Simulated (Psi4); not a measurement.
**CO (carbon monoxide) at SCAN/def2-SVP (sweep point 6)**

What is the vertical ionisation energy of CO (carbon monoxide) at SCAN/def2-SVP (sweep point 6)? 

The calculation is run with Psi4 1.11.

4 further runs of the same task are left out: 4 set aside as unsound or not needed.

**What is known from experiment.**

The most precise values are for electronically excited states of the gas, and each belongs to one isotopologue and one vibrational level. Term energies are counted from the lowest rovibrational level of $X\,^1\Sigma^+$.

For $^{13}\mathrm{C}^{17}\mathrm{O}$, Fourier-transform emission and vacuum-ultraviolet absorption spectra place the $v=0$ levels of $A\,^1\Pi$, $B\,^1\Sigma^+$ and $C\,^1\Sigma^+$ at $64757.7221 \pm 0.0010$, $86917.1236 \pm 0.0014$ and $91918.9416 \pm 0.0017\ \mathrm{cm^{-1}}$, the errors being one standard deviation of the fit only [3]. The absolute accuracy of the $B$ and $C$ energies is no better than $0.04\ \mathrm{cm^{-1}}$. The energy of $A\,^1\Pi$ between potential minima lies roughly $300\ \mathrm{cm^{-1}}$ above its $v=0$ term value, because the zero-point energy falls on excitation.

For $^{12}\mathrm{C}^{16}\mathrm{O}$, absorption and laser data give $A\,^1\Pi$ levels at $67675.9408 \pm 0.0006$ ($v=2$), $69088.368 \pm 0.018$ ($v=3$) and $70465.956 \pm 0.007\ \mathrm{cm^{-1}}$ ($v=4$) [6]. The successive spacings, $1412.43$ and $1377.59\ \mathrm{cm^{-1}}$, test an anharmonic potential curve rather than a harmonic frequency.

All these $A\,^1\Pi$ energies are deperturbed: the mixing with neighbouring states has been removed in a fit. They therefore compare with a calculation of the uncoupled state, not directly with observed lines. The mixing matters, since $I\,^1\Sigma^-$ ($v=3$) lies at $67696.79 \pm 0.03\ \mathrm{cm^{-1}}$ [6], only $21\ \mathrm{cm^{-1}}$ above $A\,^1\Pi$ ($v=2$).

The rotational constants of $^{13}\mathrm{C}^{17}\mathrm{O}$ include $1.493035 \pm 0.000018$ and $1.472586 \pm 0.000016\ \mathrm{cm^{-1}}$ for deperturbed $A\,^1\Pi$ with $v=0$ and $1$, and $1.8132349 \pm 0.0000093$ and $1.8095821 \pm 0.0000082\ \mathrm{cm^{-1}}$ for the $v=0$ levels of $B\,^1\Sigma^+$ and $C\,^1\Sigma^+$ [3]. They are to be compared with calculated $B_v$, using the masses of this isotopologue, and not with $B_e$.

For $d\,^3\Delta$ ($v=4$) in $^{12}\mathrm{C}^{16}\mathrm{O}$, absorption by gas at 900 K gives a spin-orbit constant of $-16.52 \pm 0.01\ \mathrm{cm^{-1}}$ and a spin-spin constant of $1.15 \pm 0.03\ \mathrm{cm^{-1}}$, from a fit that held the $A\,^1\Pi$ term energies and rotational constants at earlier values [1]. Both are effective parameters of that fit.

Higher up, laser photodissociation of $^{13}\mathrm{C}^{16}\mathrm{O}$ in a supersonic beam gives a band head at $107201.3 \pm 1.5\ \mathrm{cm^{-1}}$ for the $(5p\sigma)\,^1\Sigma^+$ state and an $R(0)$ line at $107291.4 \pm 1.5\ \mathrm{cm^{-1}}$ for $(5p\pi)\,^1\Pi$, both with $v'=0$ [5]. Neither is a vertical excitation energy.

The thermochemical values come from reference works and serve as general checks. At 298 K they are a formation enthalpy of $-110.54\ \mathrm{kJ/mol}$ [2], a combustion enthalpy of $-283.0\ \mathrm{kJ}$ per mole of CO [8] and a dissociation enthalpy of $256.9\ \mathrm{kcal/mol}$ [4], which is not a well depth. The standard entropy is $197.6\ \mathrm{J/(mol\,K)}$ [7].

The stretching band at $2090\ \mathrm{cm^{-1}}$ belongs to $\mathrm{C}^{18}\mathrm{O}$ formed in an electron-irradiated $^{13}\mathrm{C}^{18}\mathrm{O}{:}\mathrm{CS_2}$ ice at 7 K [9]. It is an anharmonic fundamental of a molecule in a solid, and so only an approximate guide to the free one.

Sources

[1] "VUV-synchrotron absorption studies of N$_2$ and CO at 900 K" (2015, arXiv:1501.03195)
[2] a printed reference work, on heat capacity and heats of formation for combustion
[3] "Fourier-transform spectroscopy of $^{13}$C$^{17}$O and deperturbation analysis of the A$^1\Pi$ ($\nu$ = 0 - 3) levels" (2022, arXiv:2204.11466)
[4] a printed reference work, on bond dissociation energies of gaseous molecules
[5] "Strong and selective isotope effect in the vacuum ultraviolet photodissociation branching ratios of carbon monoxide" (2019, doi:10.1038/s41467-019-11086-z)
[6] "Spectroscopy and perturbation analysis of the CO A$^1\Pi-$X$^1\Sigma^+$ (2,0), (3,0) and (4,0) bands" (2015, arXiv:1510.02509)
[7] a printed reference work, on thermochemical and physical properties of inorganic compounds
[8] a printed reference work, on standard thermochemical data of inorganic and organic substances
[9] "Ice origins of OCS and chemistry of CS2-bearing ice mantles" (2024, arXiv:2410.07736)

The runs below aren't set against these values.

## 1. Starting point

The species is CO (2 atoms), meant as a singlet with charge 0. As SMILES, `[C-]#[O+]`. The coordinates come from a PBE0-D4/def2-TZVP relaxation.

Bond lengths: C1–O2 1.123 Å.

## 2. The energy at SCAN/def2-SVP (sweep point 6)

The input, job.in:

```
memory 1600 MB

molecule geom {
  0 1
  C      0.479900    -0.155100     0.247200
  O     -0.479900     0.155100    -0.247200
  symmetry c1
}

set {
  basis                def2-SVP
  puream               true
  scf_type             pk
  dft_radial_points    99
  dft_spherical_points 590
}

energy('scan')
print_variables()
```

The run is started by

```console
$ psi4 -n 1 job.in job.out
```

job.out (excerpt; [...] marks lines left out):

```text
[...]
  Running in c1 symmetry.
[...]
  Nuclear repulsion =   22.611783293223233
[...]
  Multiplicity = 1
[...]
  Nalpha       = 7
  Nbeta        = 7
[...]
    Number of basis functions: 28
[...]
   @RKS iter   1:  -113.12363591687875   -3.65121e-01   1.29424e-02 ADIIS/DIIS
[...]
   @RKS iter   8:  -113.17469637686752   -3.95303e-10   5.04186e-08 DIIS
[...]
    Orbital Energies [Eh]
    ---------------------
    Doubly Occupied:
       1A    -19.063350     2A    -10.164275     3A     -1.121728
       4A     -0.531131     5A     -0.448263     6A     -0.448263
       7A     -0.343472
[...]
  @RKS Final Energy:  -113.17469637686752
   => Energetics <=
    Nuclear Repulsion Energy =             22.6117832932232332
    One-Electron Energy =                -198.3337978328760869
    Two-Electron Energy =                  76.3854000698852786
    DFT Exchange-Correlation Energy =     -13.8380819070999372
    Empirical Dispersion Energy =           0.0000000000000000
    VV10 Nonlocal Energy =                  0.0000000000000000
    Total Energy =                       -113.1746963768675158
[...]
 Multipole Moments:
 ------------------------------------------------------------------------------------
     Multipole            Electronic (a.u.)      Nuclear  (a.u.)        Total (a.u.)
 ------------------------------------------------------------------------------------
 L = 1.  Multiply by 2.5417464519 to convert [e a0] to [Debye]
 Dipole X            :          0.0000000            0.0000000            0.0000000
 Dipole Y            :         -0.0000000            0.0000000           -0.0000000
 Dipole Z            :         -0.0917096           -0.0023137           -0.0940233
 Magnitude           :                                                    0.0940233
[...]
```

Run time: 2.8 s. Hardware: 1 thread of Intel Xeon 6975P-C (Granite Rapids), shared host; peak memory 0.42 GiB.

## 3. The doublet cation

The input, calc.inp:

```
memory 1600 mb

molecule {
  1 2
  C      0.479900    -0.155100     0.247200
  O     -0.479900     0.155100    -0.247200
  symmetry c1
}

set {
  basis def2-SVP
  reference uks
  puream true
  scf_type pk
  dft_radial_points 99
  dft_spherical_points 590
  maxiter 150
}

E, wfn = energy("scan", return_wfn=True)
```

The run is started by

```console
$ psi4 calc.inp calc.out -n 1
```

calc.out (excerpt; [...] marks lines left out):

```text
[...]
  Running in c1 symmetry.
[...]
  Nuclear repulsion =   22.611783293223233
[...]
  Multiplicity = 2
[...]
  Nalpha       = 7
  Nbeta        = 6
[...]
    Number of basis functions: 28
[...]
   @UKS iter   1:  -112.58484667343119    1.73668e-01   1.55773e-02 DIIS/ADIIS
[...]
   @UKS iter  10:  -112.66790618055896   -6.22549e-10   9.77442e-08 DIIS
[...]
   @S^2 Observed:                7.813336257E-01
[...]
    Orbital Energies [Eh]
    ---------------------
    Alpha Occupied:
       1A    -19.475863     2A    -10.668266     3A     -1.518531
       4A     -0.925705     5A     -0.831142     6A     -0.831142
       7A     -0.828074
    Alpha Virtual:
       8A     -0.473041     9A     -0.473041    10A     -0.078961
      11A      0.068201    12A      0.144935    13A      0.144935
      14A      0.319030    15A      0.529182    16A      0.655191
      17A      0.655191    18A      0.954553    19A      1.158408
      20A      1.158417    21A      1.209844    22A      1.209844
      23A      1.957562    24A      2.243013    25A      2.243020
[...]
  @UKS Final Energy:  -112.66790618055896
   => Energetics <=
    Nuclear Repulsion Energy =             22.6117832932232332
    One-Electron Energy =                -192.5453389925530132
    Two-Electron Energy =                  70.7457998448204251
    DFT Exchange-Correlation Energy =     -13.4801503260496016
    Empirical Dispersion Energy =           0.0000000000000000
    VV10 Nonlocal Energy =                  0.0000000000000000
    Total Energy =                       -112.6679061805589583
[...]
 Multipole Moments:
 ------------------------------------------------------------------------------------
     Multipole            Electronic (a.u.)      Nuclear  (a.u.)        Total (a.u.)
 ------------------------------------------------------------------------------------
 L = 1.  Multiply by 2.5417464519 to convert [e a0] to [Debye]
 Dipole X            :          0.0000000            0.0000000            0.0000000
 Dipole Y            :         -0.0000000            0.0000000           -0.0000000
 Dipole Z            :          1.1165450           -0.0023137            1.1142313
 Magnitude           :                                                    1.1142313
[...]
```

It took 4.2 s on 1 thread of Intel Xeon 6975P-C (Granite Rapids), shared host; peak memory 0.42 GiB.

## 4. Outcome

Level: SCAN/def2-SVP (sweep point 6).

| quantity | value |
| --- | --- |
| singlet CO: total energy | -113.17470 Eh |
| singlet CO: dipole moment | 0.24 D |
| singlet CO: HOMO energy | -9.35 eV |
| singlet CO: LUMO energy | -1.50 eV |
| singlet CO: HOMO–LUMO gap | 7.85 eV |
| doublet cation: total energy | -112.66791 Eh |
| doublet cation: HOMO energy (highest over α and β) | -22.45 eV |
| doublet cation: LUMO energy (lowest over α and β) | -17.43 eV |
| doublet cation: ⟨S²⟩ | 0.781 |
| vertical ionisation energy (to the doublet cation) | 13.790 eV |

In words: The vertical ionisation energy comes to 13.79 eV (1331 kJ/mol). The negative HOMO energy of the first species, 9.35 eV, lies 4.44 eV below that difference.
